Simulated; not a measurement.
# GaAs: a relaxation

The task, for GaAs: find the bulk's equilibrium cell, then relax bulk Cu.

Computed with an electronic-structure code (DFT LDA, scalar-relativistic, plane waves, PAW, unless a step's input says otherwise).

2 further runs of the same task are left out: 2 set aside as unsound or not needed.

## (1) Starting point

It takes space group F-43m (No. 216, cubic). Conventional cell: a = 5.750 Å, b = 5.750 Å, c = 5.750 Å, α = 90.00°, β = 90.00°, γ = 90.00°. Around Ga (site symmetry -43m) lie 4 As at 2.49 Å. As (site symmetry -43m) has 4 Ga at 2.49 Å as nearest neighbours.

Structure file:

```cif
data_structure
_symmetry_space_group_name_H-M 'P 1'
_symmetry_Int_Tables_number 1
_cell_length_a 4.0660
_cell_length_b 4.0660
_cell_length_c 4.0660
_cell_angle_alpha 60.000
_cell_angle_beta 60.000
_cell_angle_gamma 60.000
_cell_volume 47.53
loop_
_atom_site_label
_atom_site_type_symbol
_atom_site_fract_x
_atom_site_fract_y
_atom_site_fract_z
_atom_site_occupancy
Ga1 Ga 0.00000 0.00000 0.00000 1
As1 As 0.75000 0.75000 0.75000 1
```

The structure comes from the Materials Project (structure only).

(A quick probe on a coarse mesh, which set the mesh and smearing, is not shown.)

## (3) Relaxing cell and atoms

input.yaml reads:

```yaml
crystal:
  lattice:
    - [0.0, 2.87509105, 2.87509105]
    - [2.87509105, 0.0, 2.87509105]
    - [2.87509105, 2.87509105, 0.0]
  atoms:
    - { symbol: Ga, position: [0.0, 0.0, 0.0] }
    - { symbol: As, position: [0.75, 0.75, 0.75] }
basis:
  ecutwfc: 420
kpoints:
  mp_grid: { grid: [12, 12, 12] }
hamiltonian:
  xc: lda
scf:
  occupations: { method: gaussian, width: 0.1 }
output:
  forces: true
  stress: true
  eigenvalues: true
  write_density: true
  write_potential: true
  elf: true
  volumetric_format: npy
relax:
  adjacent_minimum: "off"
  f_tol: 0.005
  max_steps: 80
  cell: { stress_tol: 0.05 }
```

Command:

```
dft run input.yaml --threads 8 --pin off --max-ram 20480MiB --backend cpu --events-out ev --progress --plain --runs-dir out
```

The session goes on with these runs: second relaxation; quick check of gap, pressure and forces (Cu); relaxing cell and atoms (Cu).

What does the calculation give? Wanted: bulk: relaxed cell; bulk: volume; bulk: formation energy.

The runs gave:

```
                                                                     quantity                                                                      value
                                            bulk: relaxed cell (conventional)  a = 5.603 Å, b = 5.603 Å, c = 5.603 Å, α = 90.00°, β = 90.00°, γ = 90.00°
                                                   bulk: space group (0.01 Å)                                                            F-43m (No. 216)
                                                                 bulk: volume                                                              21.99 Å³/atom
bulk: formation energy (elements from runs with the same settings, not shown)                                                              -0.32 eV/atom
```

**Reading.** Relaxation lowered the bulk's volume by 7.5 %. Against the measured lattice constant a of GaAs, 5.65325 Å (298 K; a printed reference work, textbook), the calculated 5.603 Å is off by -0.9 %. That is the cell relaxed with LDA, without thermal expansion or zero-point motion.

**Sources of the measured values.**

From a printed reference work, textbook, for a bulk crystal of GaAs at 298 K: lattice constant a 5.65325 ± 0.00002 Å.

Cost: 5 of the runs behind this (inputs of 2 to 5 atoms) took 0.26 to 16 s of wall time each (median 3.4 s), on 8 threads of Intel Xeon 6975P-C (Granite Rapids). For example: LDA single point (2 atoms), 0.26 s; LDA cell relaxation (3 runs, 2 to 5 atoms), 1.1 to 16 s each. This isn't a like-for-like benchmark. The hosts were shared, so the times are rough. The program was a development build.
